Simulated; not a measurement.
# LaBr3: structure and electronic properties, part 2 of 3

Aim: for LaBr3, relax cell and atoms and see whether it has a gap, which orbitals make up the states near it and how charge is shared.

DFT LDA, scalar-relativistic, plane waves, PAW. Earlier steps stand in the parts before.

## 3. Relaxing cell and atoms

File input.yaml:

```yaml
crystal:
  lattice:
    - [7.9648, 0.0, 0.0]
    - [-3.9824, 6.8977191361, 0.0]
    - [0.0, 0.0, 4.5119]
  atoms:
    - { symbol: La, position: [0.3333333333, 0.6666666667, 0.25] }
    - { symbol: La, position: [0.6666666667, 0.3333333333, 0.75] }
    - { symbol: Br, position: [0.38506, 0.29878, 0.25] }
    - { symbol: Br, position: [0.08628, 0.38506, 0.75] }
    - { symbol: Br, position: [0.70122, 0.08628, 0.25] }
    - { symbol: Br, position: [0.61494, 0.70122, 0.75] }
    - { symbol: Br, position: [0.91372, 0.61494, 0.25] }
    - { symbol: Br, position: [0.29878, 0.91372, 0.75] }
basis:
  ecutwfc: 420
kpoints:
  mp_grid: { grid: [6, 6, 6] }
hamiltonian:
  xc: lda
scf:
  occupations: { method: gaussian, width: 0.02 }
output:
  forces: true
  stress: true
  eigenvalues: true
  write_density: true
  write_potential: true
  elf: true
  volumetric_format: npy
relax:
  adjacent_minimum: "off"
  f_tol: 0.005
  max_steps: 80
  cell: { stress_tol: 0.05 }
```

On the command line:

```console
dft run input.yaml --threads 4 --pin off --max-ram 10240MiB --backend cpu --events-out ev --progress --plain --runs-dir out
```

The program printed:

```text
Warning: RAYON_NUM_THREADS=4 ignored (pool sized by the plan → 4); use --threads N
Engine: dft, aarch64-unknown-linux-gnu
Pseudopotentials: kind: paw
Pseudopotential: La, paw, valence charge 11, recommended cutoff 420 eV (normal), La.paw
Pseudopotential: Br, paw, valence charge 7, recommended cutoff 420 eV (normal), Br.paw
Functional definition: SPW92
  exchange = slater_x
  correlation = pw_c
Crystal: 8 atoms, lattice volume = 247.879 Å³
Basis set: ecut = 420 eV, 4809 PW (Γ)
Bands: 40, of which v1, the nominal top of the filled ones, is band 32 counted from 1 (31 counted from 0)
Symmetry: 12 space group operations
Space group: P63/m (ITA 176), of the structure as read, at distance tolerance 6.3e-5 Å
k-points: 32 of 216
Non-local potential: La, projectors of the file, l = 0: 3, l = 1: 2, l = 2: 2, l = 3: 3
Non-local potential: Br, projectors of the file, l = 0: 2, l = 1: 2, l = 2: 2
PAW form: soft (Blöchl's): semilocal exchange-correlation on the pseudo side does not see the compensation charge
PAW frozen core: La, regenerated for the run's functional, and the local potential with it (the file was generated under x = pbe(κ = 0.804, μ = 0.2195149727645171), c = pbe(β = 0.06672455060314922))
PAW frozen core: Br, regenerated for the run's functional, and the local potential with it (the file was generated under x = pbe(κ = 0.804, μ = 0.2195149727645171), c = pbe(β = 0.06672455060314922))
PAW one-centre angular grid: La, 590 points (default); XC on 64 Gauss nodes
PAW one-centre angular grid: Br, 110 points (default); XC on 64 Gauss nodes
Initial density: superposition of atomic densities (neutral atoms: chi_scale 0, normalization atom), corrected by the library's trained network
Initial wavefunctions: pseudopotential atomic-orbital guess
Functional: x = slater, c = lda
SCF iter   1: F=—  HF=-28331.622348 eV  |F-HF|=—  |Δ(HF+E_count)|=         —  Δρ=4.76e-3  dr2=3.40e-2  ethr=1.77e-3  ⟨swp⟩=6.5  Hψ=5416  notcnv=0
preconditioner: auto → Resta (q_TF=auto, 2.177 Å⁻¹)  ε∞=4.6  [insulator: Δε(μ)=2.850 eV  Ē_g=9.659 eV  σ=0.020 eV  W_gap=1.00  n_scr=44 (ndim 8)  ℏωp=18.3 eV  f_vac=0.070  D(μ)=0.00/eV (n_scr^D=0)  ε∞_Penn≈4.6]
SCF iter   2: F=—  HF=-28331.619970 eV  |F-HF|=—  |Δ(HF+E_count)|=   2.38e-3  Δρ=2.58e-3  dr2=8.46e-3  ethr=5.31e-5  ⟨swp⟩=3.8  Hψ=3096  notcnv=0
SCF iter   3: F=—  HF=-28331.620632 eV  |F-HF|=—  |Δ(HF+E_count)|=   6.62e-4  Δρ=4.02e-4  dr2=4.17e-4  ethr=1.32e-5  ⟨swp⟩=2.0  Hψ=1788  notcnv=0
SCF iter   4: F=—  HF=-28331.620685 eV  |F-HF|=—  |Δ(HF+E_count)|=   5.30e-5  Δρ=8.62e-5  dr2=3.30e-5  ethr=6.52e-7  ⟨swp⟩=2.6  Hψ=2196  notcnv=0
SCF iter   5: F=—  HF=-28331.620878 eV  |F-HF|=—  |Δ(HF+E_count)|=   1.93e-4  Δρ=2.75e-5  dr2=4.04e-6  ethr=5.16e-8  ⟨swp⟩=2.0  Hψ=1937  notcnv=0
SCF iter   6: F=—  HF=-28331.620880 eV  |F-HF|=—  |Δ(HF+E_count)|=   1.08e-6  Δρ=7.72e-6  dr2=3.17e-7  ethr=6.31e-9  ⟨swp⟩=2.0  Hψ=1991  notcnv=0
SCF iter   7: F=-28331.620880 eV  HF=-28331.620880 eV  |F-HF|=1.05e-8  |Δ(HF+E_count)|=   2.16e-7  Δρ=1.77e-6  dr2=2.04e-8  ethr=1.56e-10  ⟨swp⟩=12.3  Hψ=10658  notcnv=0
SCF 1 converged in 7 iterations: F = -28331.620880 eV  dr2 = 2.04e-8
relax step   1: F+E_penalty+E_count = -28331.62087973 eV  Δ(F+E_penalty+E_count) = +0.000e0 eV  max|allowed force component| = 1.919e-1 eV/Å  Δτ_max = 0.0000 Å  P = -2.764 GPa  Ω = 247.879 Å³  (7 SCF iters, dr2 threshold 1.00e-7 eV, accepted)
Crystal: 8 atoms, lattice volume = 229.132 Å³
Basis set: ecut = 420 eV, 4485 PW (Γ)
Initial density: handed on by an earlier stage of this run
Initial wavefunctions: those handed on with the density
iter 1 solved again at ethr=4.44e-4 eV; its pass at ethr=3.10e-3 eV (dr2=2.84e-1 eV) is discarded
SCF iter   1: F=—  HF=-28331.807107 eV  |F-HF|=—  |Δ(HF+E_count)|=         —  Δρ=5.15e-3  dr2=2.92e-1  ethr=4.44e-4  ⟨swp⟩=1.8  Hψ=7664  notcnv=0
preconditioner: auto → Resta (q_TF=auto, 2.206 Å⁻¹)  ε∞=4.7  [insulator: Δε(μ)=2.819 eV  Ē_g=9.880 eV  σ=0.020 eV  W_gap=1.00  n_scr=44 (ndim 8)  ℏωp=19.0 eV  f_vac=0.058  D(μ)=0.00/eV (n_scr^D=0)  ε∞_Penn≈4.7]
SCF iter   2: F=—  HF=-28331.735897 eV  |F-HF|=—  |Δ(HF+E_count)|=   7.12e-2  Δρ=2.11e-3  dr2=3.46e-2  ethr=4.44e-4  ⟨swp⟩=4.1  Hψ=2478  notcnv=0  defer=1
SCF iter   3: F=—  HF=-28331.725929 eV  |F-HF|=—  |Δ(HF+E_count)|=   9.97e-3  Δρ=8.59e-4  dr2=4.52e-3  ethr=5.41e-5  ⟨swp⟩=4.8  Hψ=2469  notcnv=0  defer=4
SCF iter   4: F=—  HF=-28331.724408 eV  |F-HF|=—  |Δ(HF+E_count)|=   1.52e-3  Δρ=1.97e-4  dr2=2.26e-4  ethr=7.06e-6  ⟨swp⟩=2.2  Hψ=2136  notcnv=0  defer=1
SCF iter   5: F=—  HF=-28331.724610 eV  |F-HF|=—  |Δ(HF+E_count)|=   2.01e-4  Δρ=6.75e-5  dr2=1.79e-5  ethr=3.53e-7  ⟨swp⟩=2.0  Hψ=2014  notcnv=0  defer=1
SCF iter   6: F=—  HF=-28331.724620 eV  |F-HF|=—  |Δ(HF+E_count)|=   9.96e-6  Δρ=1.57e-5  dr2=1.53e-6  ethr=2.79e-8  ⟨swp⟩=2.3  Hψ=2000  notcnv=0  defer=1
SCF iter   7: F=-28331.724621 eV  HF=-28331.724621 eV  |F-HF|=4.88e-8  |Δ(HF+E_count)|=   1.30e-6  Δρ=4.49e-6  dr2=6.50e-8  ethr=1.25e-9  ⟨swp⟩=15.5  Hψ=12006  notcnv=0
SCF 2 converged in 7 iterations: F = -28331.724621 eV  dr2 = 6.50e-8
relax step   2: F+E_penalty+E_count = -28331.72462105 eV  Δ(F+E_penalty+E_count) = -1.037e-1 eV  max|allowed force component| = 1.975e-1 eV/Å  Δτ_max = 0.0151 Å  P = +1.385 GPa  Ω = 229.132 Å³  energy of the carried Pulay correction = +2.843e-3 eV  (7 SCF iters, dr2 threshold 8.00e-7 eV, accepted)
Crystal: 8 atoms, lattice volume = 233.397 Å³
Basis set: ecut = 420 eV, 4533 PW (Γ)
iter 1 solved again at ethr=2.70e-5 eV; its pass at ethr=3.10e-3 eV (dr2=1.73e-2 eV) is discarded
SCF iter   1: F=—  HF=-28331.760167 eV  |F-HF|=—  |Δ(HF+E_count)|=         —  Δρ=1.47e-3  dr2=1.85e-2  ethr=2.70e-5  ⟨swp⟩=2.0  Hψ=7925  notcnv=0
preconditioner: auto → Resta (q_TF=auto, 2.199 Å⁻¹)  ε∞=4.4  [insulator: Δε(μ)=3.171 eV  Ē_g=10.140 eV  σ=0.020 eV  W_gap=1.00  n_scr=44 (ndim 8)  ℏωp=18.8 eV  f_vac=0.058  D(μ)=0.00/eV (n_scr^D=0)  ε∞_Penn≈4.4]
SCF iter   2: F=—  HF=-28331.755393 eV  |F-HF|=—  |Δ(HF+E_count)|=   4.77e-3  Δρ=6.09e-4  dr2=1.97e-3  ethr=2.70e-5  ⟨swp⟩=4.1  Hψ=2582  notcnv=0  defer=1
SCF iter   3: F=—  HF=-28331.754813 eV  |F-HF|=—  |Δ(HF+E_count)|=   5.81e-4  Δρ=2.53e-4  dr2=2.37e-4  ethr=3.08e-6  ⟨swp⟩=2.1  Hψ=2021  notcnv=0
SCF iter   4: F=—  HF=-28331.754921 eV  |F-HF|=—  |Δ(HF+E_count)|=   1.08e-4  Δρ=3.82e-5  dr2=4.61e-6  ethr=3.70e-7  ⟨swp⟩=2.7  Hψ=2214  notcnv=0
SCF iter   5: F=-28331.754922 eV  HF=-28331.754922 eV  |F-HF|=1.22e-7  |Δ(HF+E_count)|=   1.15e-6  Δρ=9.73e-6  dr2=3.37e-7  ethr=1.25e-9  ⟨swp⟩=16.0  Hψ=12300  notcnv=0
SCF 3 converged in 5 iterations: F = -28331.754922 eV  dr2 = 3.37e-7
  Residual-converged pass: ⟨swp⟩=1.1  Hψ=1410  notcnv=0  max |occ|·‖R‖ = 7.1e-9 eV (tolerance 1.0e-8 eV)  dr2=3.37e-7  dr2_onsite=4.18e-9  max |Δocc| = 0.0e0
relax step   3: F+E_penalty+E_count = -28331.75492195 eV  Δ(F+E_penalty+E_count) = -3.030e-2 eV  max|allowed force component| = 6.958e-3 eV/Å  Δτ_max = 0.0252 Å  P = -0.142 GPa  Ω = 233.397 Å³  energy of the carried Pulay correction = +2.176e-3 eV  (5 SCF iters, dr2 threshold 8.00e-7 eV, accepted)
[... 10 lines left out ...]
relax step   4: F+E_penalty+E_count = -28331.75548658 eV  Δ(F+E_penalty+E_count) = -5.646e-4 eV  max|allowed force component| = 1.254e-2 eV/Å  Δτ_max = 0.0035 Å  P = +0.023 GPa  Ω = 232.639 Å³  energy of the carried Pulay correction = +2.294e-3 eV  (5 SCF iters, dr2 threshold 7.87e-8 eV, accepted)
[... 9 lines left out ...]
relax step   5: F+E_penalty+E_count = -28331.75573231 eV  Δ(F+E_penalty+E_count) = -2.457e-4 eV  max|allowed force component| = 5.195e-3 eV/Å  Δτ_max = 0.0029 Å  P = -0.001 GPa  Ω = 232.573 Å³  energy of the carried Pulay correction = +2.304e-3 eV  (5 SCF iters, dr2 threshold 1.27e-8 eV, accepted)
[... 10 lines left out ...]
relax step   6: F+E_penalty+E_count = -28331.75580327 eV  Δ(F+E_penalty+E_count) = -7.097e-5 eV  max|allowed force component| = 5.526e-5 eV/Å  Δτ_max = 0.0019 Å  P = -0.000 GPa  Ω = 232.402 Å³  energy of the carried Pulay correction = +2.331e-3 eV  (6 SCF iters, dr2 threshold 1.69e-9 eV, accepted)
Initial wavefunctions: pseudopotential atomic-orbital guess (no wavefunctions were taken with the density)
iter 1 solved again at ethr=5.38e-7 eV; its pass at ethr=3.10e-3 eV (dr2=3.44e-4 eV) is discarded
SCF iter   1: F=—  HF=-28331.753323 eV  |F-HF|=—  |Δ(HF+E_count)|=         —  Δρ=6.38e-5  dr2=1.28e-6  ethr=5.38e-7  ⟨swp⟩=4.6  Hψ=10063  notcnv=0
preconditioner: auto → Resta (q_TF=auto, 2.201 Å⁻¹)  ε∞=4.5  [insulator: Δε(μ)=3.098 eV  Ē_g=10.061 eV  σ=0.020 eV  W_gap=1.00  n_scr=44 (ndim 8)  ℏωp=18.9 eV  f_vac=0.056  D(μ)=0.00/eV (n_scr^D=0)  ε∞_Penn≈4.5]
SCF iter   2: F=—  HF=-28331.753433 eV  |F-HF|=—  |Δ(HF+E_count)|=   1.11e-4  Δρ=3.30e-5  dr2=3.61e-7  ethr=2.00e-9  ⟨swp⟩=2.9  Hψ=2691  notcnv=0
SCF iter   3: F=—  HF=-28331.753434 eV  |F-HF|=—  |Δ(HF+E_count)|=   2.36e-7  Δρ=4.08e-6  dr2=5.69e-8  ethr=5.64e-10  ⟨swp⟩=2.0  Hψ=1856  notcnv=0
SCF iter   4: F=—  HF=-28331.753434 eV  |F-HF|=—  |Δ(HF+E_count)|=   1.39e-8  Δρ=1.07e-6  dr2=4.34e-9  ethr=8.88e-11  ⟨swp⟩=2.0  Hψ=1930  notcnv=0
SCF iter   5: F=—  HF=-28331.753434 eV  |F-HF|=—  |Δ(HF+E_count)|=   1.28e-9  Δρ=2.28e-7  dr2=1.52e-10  ethr=6.78e-12  ⟨swp⟩=2.0  Hψ=1956  notcnv=0
SCF iter   6: F=-28331.753434 eV  HF=-28331.753434 eV  |F-HF|=7.28e-12  |Δ(HF+E_count)|=  4.73e-11  Δρ=1.71e-8  dr2=7.71e-13  ethr=1.00e-12  ⟨swp⟩=7.1  Hψ=6924  notcnv=0
SCF 7 converged in 6 iterations: F = -28331.753434 eV  dr2 = 7.71e-13
relax step   7: F+E_penalty+E_count = -28331.75343352 eV  Δ(F+E_penalty+E_count) = +2.370e-3 eV  max|allowed force component| = 6.845e-5 eV/Å  Δτ_max = 0.0000 Å  P = +0.000 GPa  Ω = 232.402 Å³  stress off target by 3.62e-3 GPa  SCF on the basis re-selected at this cell (its energy is not comparable with the rows above)  (6 SCF iters)
basis re-selected at this cell: Δ(F+E_penalty+E_count) = +2.370e-3 eV, ΔP = +0.001 GPa vs the last step (what re-selecting the basis moved, of the pressure what is left beyond the Pulay correction that the steps carried, after the strain that the cell walked since its last selection, with what the two solves' SCF thresholds leave and, on support functions, any second-order correction that the steps lacked; it is no measure of the basis error at this ecutwfc). The dense FFT grid was sized anew with the basis: this SCF ran on 54×54×30 points, the steps before it on 54×54×32, so part of this shift can come from that change (see relax.cell in the input reference). This SCF's stress stands 3.62e-3 GPa from its target on what of the cell is left free (relax.cell.stress_tol is 5.00e-2 GPa) and its largest allowed force component is 6.85e-5 eV/Å (relax.f_tol is 5.00e-3 eV/Å): within both
SCF converged after 6 iterations
Free energy (F): -28331.753434 eV
Harris-Foulkes:  -28331.753434 eV  (|F-HF|=7.28e-12)
Internal energy: -28331.753434 eV  (E = F + TS)
E sigma→0 (E₀):  -28331.753434 eV
Fermi energy:    6.644965 eV
--- Per-component energies (eV) ---
  E_band       = -204.773904
  E_kinetic    = 1191.532534
  E_local      = -2276.754567  (includes V_loc(G=0)·N_el)
  E_nonlocal   = 632.405261
  E_hartree    = 693.388558
  E_xc         = -1848.317727
  E_vxc        = -929.293309  (∫ρ·V_xc dr)
  E_paw        = -23453.824107  (= ΣΔE_a)
  E_vpaw       = -209.440921  (= ΣTr[D̂ρ^β])
  E_aug_tail   = -0.000002  (compensation charges beyond the density's cutoff)
  E_ewald      = -3272.067884
  E_core_change = 1.884500  (= ΣΔE_core)
  E_smearing   = -0.000000  (= −TS)
  E_closure    = -0.000000  (closes the sum)
  Σ components = -28331.753434   (vs F -28331.753434, Δ=0.00e0)
--- Forces (eV/Å), atoms counted from 1 ---
  atom   1  La     0.00000000    -0.00000000     0.00000000
  atom   2  La    -0.00000000     0.00000000     0.00000000
  atom   3  Br     0.00002749    -0.00006317     0.00000000
  atom   4  Br     0.00006845    -0.00000778     0.00000000
  atom   5  Br     0.00004096     0.00005540     0.00000000
  atom   6  Br    -0.00002749     0.00006317     0.00000000
  atom   7  Br    -0.00006845     0.00000778     0.00000000
  atom   8  Br    -0.00004096    -0.00005540     0.00000000
  max |Σ_I F_I| component: 1.15e-18 eV/Å
--- Stress (GPa, compression-positive) ---
       -0.001078      -0.000000      -0.000000
        0.000000      -0.001078      -0.000000
       -0.000000      -0.000000       0.003618
  P = ⅓ Tr σ = 0.0005 GPa (0.005 kbar)
--- Band table (eV; the first three rows and the last of 32) ---
  k-point 0: bands = ["-26.2097", "-26.2000", "-10.4503", "-10.4503", "-10.1184", "-10.1184", "-9.8660", "-9.8250", "-9.1274", "-8.1313", "-8.1063", "-8.1063", "-7.7140", "-7.7140", "1.5955", "1.8531", "2.2770", "2.2770", "2.8341", "2.9416", "2.9416", "3.1143", "3.1143", "3.2601", "3.2601", "3.4600", "4.0184", "4.0184", "4.3984", "5.0516", "5.0961", "5.0961", "8.1937", "8.3405", "8.3405", "8.3707", "8.4531", "8.4682", "8.4682", "8.5008"]
  k-point 1: bands = ["-26.2058", "-26.1974", "-10.3809", "-10.3809", "-10.1368", "-10.0834", "-10.0769", "-10.0769", "-8.7567", "-8.1631", "-8.1631", "-7.9609", "-7.8090", "-7.8090", "1.6557", "2.0880", "2.2768", "2.2768", "2.2934", "2.2934", "2.8880", "3.1545", "3.1545", "3.4819", "3.8602", "3.8602", "4.1080", "4.1080", "4.3593", "4.5486", "4.8783", "4.8783", "8.2168", "8.3350", "8.3802", "8.3802", "8.4321", "8.4321", "8.4557", "8.4873"]
  k-point 2: bands = ["-26.1975", "-26.1926", "-10.4855", "-10.4305", "-10.2079", "-10.2079", "-10.0072", "-10.0072", "-8.2624", "-8.2624", "-8.2321", "-8.0353", "-8.0353", "-7.7709", "1.8673", "1.9317", "1.9317", "2.1543", "2.1543", "2.6166", "3.1207", "3.2005", "3.2005", "3.2667", "3.8818", "4.0885", "4.0885", "4.1500", "4.2586", "4.2586", "4.5884", "4.5884", "8.2297", "8.2654", "8.4243", "8.4243", "8.4435", "8.4435", "8.4618", "8.4731"]
  k-point 31: bands = ["-26.1918", "-26.1918", "-10.6558", "-10.6558", "-10.0524", "-10.0524", "-9.9275", "-9.9275", "-8.4062", "-8.4062", "-8.2343", "-8.2343", "-7.7133", "-7.7133", "1.5292", "1.5292", "1.9115", "1.9115", "2.3322", "2.3322", "3.3287", "3.3287", "3.3812", "3.3812", "3.7992", "3.7992", "4.0991", "4.0991", "4.6701", "4.6701", "4.6702", "4.6702", "8.3158", "8.3158", "8.3937", "8.3937", "8.4271", "8.4271", "8.4547", "8.4547"]
--- Relaxed structure (6 steps of the walk, 6 accepted, 1 SCFs on fresh bases) ---
  F+E_penalty+E_count = -28331.75343352 eV   max|allowed force component| = 6.845e-5 eV/Å   (the final SCF, on the basis selected at the relaxed cell)
  cell:  # Å, volume = 232.4023 Å³
    - [7.7939946549546955, -1.0592843585763442e-18, -1.302369267532411e-33]
    - [-3.8969973274773477, 6.7497973681508965, -1.0807538032354485e-17]
    - [-7.377661583672441e-34, -7.069370307223611e-18, 4.417632133043915]
  atoms:
    - { symbol: La, position: [0.33333333333333337, 0.6666666666666669, 0.25] }
    - { symbol: La, position: [0.6666666666666667, 0.33333333333333337, 0.75] }
    - { symbol: Br, position: [0.38268629772987417, 0.2977361847152285, 0.25] }
    - { symbol: Br, position: [0.0849501130146457, 0.3826862977298742, 0.75] }
    - { symbol: Br, position: [0.7022638152847713, 0.08495011301464568, 0.25] }
    - { symbol: Br, position: [0.6173137022701258, 0.7022638152847717, 0.75] }
    - { symbol: Br, position: [0.9150498869853543, 0.617313702270126, 0.25] }
    - { symbol: Br, position: [0.2977361847152285, 0.9150498869853544, 0.75] }
```

Wall time 81 s (4 threads of Arm Neoverse N1, shared host); peak memory 0.74 GiB.

Relaxation path:

```csv
step,energy from step 1 (eV/cell),largest force component (eV/Å),pressure (GPa),volume (Å³)
1,0.0000,0.1919,-2.76,247.88
2,-0.1037,0.1975,1.38,229.13
3,-0.1340,0.0070,-0.14,233.40
4,-0.1346,0.0125,0.02,232.64
5,-0.1349,0.0052,0.00,232.57
6,-0.1349,0.0001,0.00,232.40
7,-0.1326,0.0001,0.00,232.40
```

Step 1 is the start. Step 7 repeats the geometry before it on a plane-wave basis chosen anew for that cell, so its energy need not be comparable with the rows above.

|  | before | after | change |
| --- | --- | --- | --- |
| a (Å) | 7.965 | 7.794 | -2.1 % |
| b (Å) | 7.965 | 7.794 | -2.1 % |
| c (Å) | 4.512 | 4.418 | -2.1 % |
| volume (Å³/atom) | 30.98 | 29.05 | -6.2 % |
| shortest distance (Å) | 3.095 | 3.040 | -1.8 % |
| space group (0.01 Å) | P6_3/m | P6_3/m | same |

The run keeps the 12 symmetry operations of the start, so it could not have lowered the symmetry.

Density in a lattice plane of the grid's cell (edges 7.79 and 7.79 Å, at 0.250 of the third edge), which holds La and Br.

Ten even steps from '0' (0.00 e/Å³) to '9' (1.68 e/Å³):
```
000000000000123442100000
000000000000111110000000
000000000111110000000000
110000013564200000000001
431000269996200000000134
652112798996200000002566
752126998983100000025623
631127999841000000146315
310025776310000000256566
100012221111100000245542
000000001233210000122210
000000013566421000000000
000000136546521000000000
000000365126410000000000
000001464465200011221100
000001466642000134553100
000001233210001466574100
000000010000013641473100
000000000000025623651000
000000000000125776410000
```
Columns run along the first of these edges and rows up along the second, over one cell in 24 and 20 even steps from the bottom left corner. Atoms in the plane (fractional): La at (0.33, 0.67), Br at (0.38, 0.30), Br at (0.70, 0.08), Br at (0.92, 0.62).

ELF in the same plane.

Ten even steps from ' ' (0.00) to '@' (0.90):
```
                      ::**%%@@@@@@@@%%++::      
....                  ..::++######++::          
**++--..        ..--==--::..::::..          --++
%%%%**--..  ..==%%%%@@%%++..            ..++%%%%
@@@@%%++....**@@%%##%%@@**..          ..**@@@@@@
%%@@%%==..**@@**..::##@@++          ..**@@@@%%**
##@@%%::==@@%%::  ==@@##::        ..++%%@@==    
@@@@++..**@@%%++**@@%%--          --##@@**    --
@@**::..**%%@@@@@@**::........    ==%%@@**--++%%
**::    --++**++--::==****++--....==%%@@@@@@@@%%
..        ......==##@@@@%%##++....--##%%%%%%**==
            ::**@@@@%%%%@@%%**::  ::--====::..  
          ::##@@%%--..++@@%%++..    ....        
        ::**@@%%..    **@@##--  ..::------::..  
        ==%%@@##....++@@%%==..::++##%%%%%%**==..
      ::**@@@@@@%%@@@@##--..::**@@@@@@@@@@%%**..
      --##@@@@@@@@%%**::  ::##@@%%==--%%@@@@**::
      --**##%%##**--..  ::**@@##    ..%%@@%%++..
      ..::::::..      ..++%%@@++    **@@@@##--  
                      ::**@@@@%%**@@@@@@##--    
```
Columns run along the first of these edges and rows up along the second, over one cell in 24 and 20 even steps from the bottom left corner. Atoms in the plane (fractional): La at (0.33, 0.67), Br at (0.38, 0.30), Br at (0.70, 0.08), Br at (0.92, 0.62).

Both are smooth fields of the valence electrons: close to the nuclei they are not physical.

Outside the cores ELF peaks at 0.91 in the shell around Br, 0.9 Å from Br.

(Part 2 of 3 ends here.)
